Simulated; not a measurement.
# Pb2Au: from the listed structure to its properties

Aim: for Pb2Au, relax cell and atoms, see whether it has a gap, which orbitals make up the states near it and how charge is shared and compare with the cell as listed.

Computed with an electronic-structure code (DFT PBEsol, scalar-relativistic, plane waves, PAW, unless a step's input says otherwise).

**What was measured.**

From a printed reference work, monograph, for a bulk crystal of Pb2Au: lattice constant a 7.325 Å.

How close the calculation comes is told below.

**1. The system as given**

The structure is tetragonal, space group I4/mcm (No. 140). Conventional cell: a = 7.324 Å, b = 7.324 Å, c = 5.655 Å, α = 90.00°, β = 90.00°, γ = 90.00°. Pb (site symmetry m2m) has 4 Au at 3.10 Å and 3 Pb at 3.27 to 3.41 Å in its first shell of neighbours. Au (site symmetry 422) is surrounded by 2 Au at 2.83 Å and 8 Pb at 3.10 Å.

As a file:

```cif
data_structure
_symmetry_space_group_name_H-M 'I4/mcm'
_symmetry_Int_Tables_number 140
_cell_length_a 7.3240
_cell_length_b 7.3240
_cell_length_c 5.6550
_cell_angle_alpha 90.000
_cell_angle_beta 90.000
_cell_angle_gamma 90.000
_cell_volume 303.34
loop_
_atom_site_label
_atom_site_type_symbol
_atom_site_symmetry_multiplicity
_atom_site_Wyckoff_symbol
_atom_site_fract_x
_atom_site_fract_y
_atom_site_fract_z
_atom_site_occupancy
Pb1 Pb 8 h 0.15800 0.65800 0.00000 1
Au1 Au 4 a 0.00000 0.00000 0.25000 1
```

The structure comes from the Crystallography Open Database.

**2. A first look at the start**

The input, input.yaml:

```yaml
crystal:
  lattice:
    - [-3.662, 3.662, 2.8275]
    - [3.662, -3.662, 2.8275]
    - [3.662, 3.662, -2.8275]
  atoms:
    - { symbol: Pb, position: [0.158, 0.658, 0.816] }
    - { symbol: Pb, position: [0.658, 0.842, 0.5] }
    - { symbol: Pb, position: [0.842, 0.342, 0.184] }
    - { symbol: Pb, position: [0.342, 0.158, 0.5] }
    - { symbol: Au, position: [0.75, 0.75, 0.0] }
    - { symbol: Au, position: [0.25, 0.25, 0.0] }
basis:
  ecutwfc: 420
kpoints:
  mp_grid: { grid: [4, 4, 4] }
hamiltonian:
  xc: pbesol
scf:
  occupations: { method: gaussian, width: 0.1 }
output:
  forces: true
  stress: true
  eigenvalues: true
```

The run is started by

```
$ dft run input.yaml --threads 1 --pin off --max-ram 2560MiB --backend cpu --events-out ev --progress --plain --runs-dir out
```

What it wrote (excerpt; [...] marks lines left out):

```text
[...]
SCF converged after 7 iterations
Free energy (F): -73034.416572 eV
[...]
E sigma→0 (E₀):  -73034.407023 eV
Entropy (-TS):   -0.019097 eV (-3.183 meV/atom)
Fermi energy:    13.365903 eV
[...]
--- Forces (eV/Å), atoms counted from 1 ---
  atom   1  Pb     0.00778668     0.00778668     0.00000000
  atom   2  Pb    -0.00778668     0.00778668    -0.00000000
  atom   3  Pb    -0.00778668    -0.00778668     0.00000000
  atom   4  Pb     0.00778668    -0.00778668     0.00000000
  atom   5  Au    -0.00000000     0.00000000     0.00000000
  atom   6  Au     0.00000000     0.00000000     0.00000000
[...]
--- Stress (GPa, compression-positive) ---
       -0.039509       0.000000      -0.000000
        0.000000      -0.039509       0.000000
       -0.000000       0.000000       0.108613
  P = ⅓ Tr σ = 0.0099 GPa (0.099 kbar)
--- Band table (eV; the first three rows and the last of 13) ---
[...]
```

Wall time 9.1 s (1 thread of Arm Neoverse V1, shared host); peak memory 0.42 GiB.

Read-out: pressure 0.0 GPa, largest force 0.01 eV/Å, gap on this mesh none (metal). The gap decides the next run's mesh: 8×8×8 points.

**3. The relaxation**

input.yaml, as its differences from that of step 2:

```diff
@@ -15,3 +15,3 @@
 kpoints:
-  mp_grid: { grid: [4, 4, 4] }
+  mp_grid: { grid: [8, 8, 8] }
 hamiltonian:
@@ -24 +24,10 @@
   eigenvalues: true
+  write_density: true
+  write_potential: true
+  elf: true
+  volumetric_format: npy
+relax:
+  adjacent_minimum: "off"
+  f_tol: 0.005
+  max_steps: 80
+  cell: { stress_tol: 0.05 }
```

The run is started by

```
$ dft run input.yaml --threads 1 --pin off --max-ram 2560MiB --backend cpu --events-out ev --progress --plain --runs-dir out
```

What it wrote (excerpt; [...] marks lines left out):

```text
Warning: RAYON_NUM_THREADS=1 ignored (pool sized by the plan → 1); use --threads N
[...]
Pseudopotentials: kind: paw
Pseudopotential: Pb, paw, valence charge 14, recommended cutoff 420 eV (normal), Pb.paw
Pseudopotential: Au, paw, valence charge 19, recommended cutoff 420 eV (normal), Au.paw
Functional definition: PBEsol
[...]
Crystal: 6 atoms, lattice volume = 151.670 Å³
Basis set: ecut = 420 eV, 2961 PW (Γ), exchange–correlation on 80×80×80 points (8 copies of the dense FFT grid, shifted against one another)
Bands: 57, of which v1, the nominal top of the filled ones, is band 47 counted from 1 (46 counted from 0)
Symmetry: 16 space group operations
Space group: I4/mcm (ITA 140), of the structure as read, at distance tolerance 5.3e-5 Å
k-points: 59 of 512
[...]
       -0.000000      -0.000000       0.028427
  P = ⅓ Tr σ = -0.0030 GPa (-0.030 kbar)
--- Band table (eV; the first three rows and the last of 59) ---
[...]
--- Relaxed structure (3 steps of the walk, 3 accepted, 1 SCFs on fresh bases) ---
  F+E_penalty+E_count = -73034.43745256 eV   max|allowed force component| = 5.353e-4 eV/Å   (the final SCF, on the basis selected at the relaxed cell)
  cell:  # Å, volume = 152.0800 Å³
    - [-3.663260610746465, 3.663260610746465, 2.833195594825056]
    - [3.663260610746465, -3.663260610746465, 2.833195594825056]
    - [3.663260610746465, 3.663260610746465, -2.833195594825056]
  atoms:
    - { symbol: Pb, position: [0.15873450829797, 0.65873450829797, 0.8174690165959397] }
    - { symbol: Pb, position: [0.6587345082979701, 0.8412654917020301, 0.5] }
    - { symbol: Pb, position: [0.84126549170203, 0.3412654917020301, 0.1825309834040601] }
    - { symbol: Pb, position: [0.3412654917020301, 0.15873450829796992, 0.5] }
    - { symbol: Au, position: [0.7500000000000001, 0.7500000000000001, 9.868943860235758e-21] }
    - { symbol: Au, position: [0.25, 0.25, 9.868943860235782e-21] }
```

It took 2.9 min on 1 thread of Arm Neoverse V1, shared host; peak memory 0.64 GiB.

The steps of the relaxation:

```csv
step,E - E(step 1) (eV/cell),largest force component (eV/Å),pressure (GPa),volume (Å³)
1,0.0000,0.0264,0.15,151.67
2,-0.0005,0.0126,-0.08,152.31
3,-0.0007,0.0005,0.00,152.08
4,-0.0008,0.0005,0.00,152.08
```

Step 1 is the start. Step 4 repeats the geometry before it on a plane-wave basis chosen anew for that cell, so its energy need not be comparable with the rows above.

Lengths and angles in the start's conventional setting:

|  | before | after | change |
| --- | --- | --- | --- |
| a (Å) | 7.324 | 7.327 | 0.0 % |
| b (Å) | 7.324 | 7.327 | 0.0 % |
| c (Å) | 5.655 | 5.666 | +0.2 % |
| volume (Å³/atom) | 25.28 | 25.35 | +0.3 % |
| shortest distance (Å) | 2.827 | 2.833 | +0.2 % |
| space group (0.01 Å) | I4/mcm | I4/mcm | same |

Forces and stress were held to the start's 16 operations: a distortion of lower symmetry was not tested.

The maps below are laid out on this run's own conventional cell (a, b, c = 7.327, 7.327, 5.666 Å).

Density in a lattice plane of the grid's cell (edges 7.33 and 7.33 Å, at 0.000 of the third edge), which holds Pb.

Ten even steps from '0' (0.06 e/Å³) to '9' (9.49 e/Å³):
```
000000011100000000000000
000000135420000000000000
000000269831000000000000
000000257631000000000000
000000012210000000012210
000000000000000000257631
000000000000000000269831
000000000000000000135420
000000000000000000011100
000000000000000000000000
000111000000000000000000
002453100000000000000000
013896200000000000000000
013675200000000000000000
001221000000001221000000
000000000000013675200000
000000000000013896200000
000000000000002453100000
000000000000000111000000
000000000000000000000000
```
Columns run along the first of these edges and rows up along the second, over one cell in 24 and 20 even steps from the bottom left corner. Atoms in the plane (fractional): Pb at (0.66, 0.16), Pb at (0.84, 0.66), Pb at (0.34, 0.84), Pb at (0.16, 0.34).

ELF in the same plane.

Ten even steps from '0' (0.00) to '9' (0.42):
```
665556899998766654334456
555458841279864322234455
444469600049863223455554
433469820169852246888875
632368986798632368986798
852246888875433469820169
863223455554444469600049
864322234455555458841279
766654334456665556899998
778888644556665544688887
789999865556665443345666
897214885455555443222346
894000696444445555432236
896102896433457888864225
689768986323689768986323
457888864225896102896433
445555432236894000696444
555443222346897214885455
665443345666789999865556
665544688887778888644556
```
Columns run along the first of these edges and rows up along the second, over one cell in 24 and 20 even steps from the bottom left corner. Atoms in the plane (fractional): Pb at (0.66, 0.16), Pb at (0.84, 0.66), Pb at (0.34, 0.84), Pb at (0.16, 0.34).

Both are smooth fields of the valence electrons: close to the nuclei they are not physical.

(Part 1 of 2 ends here.)
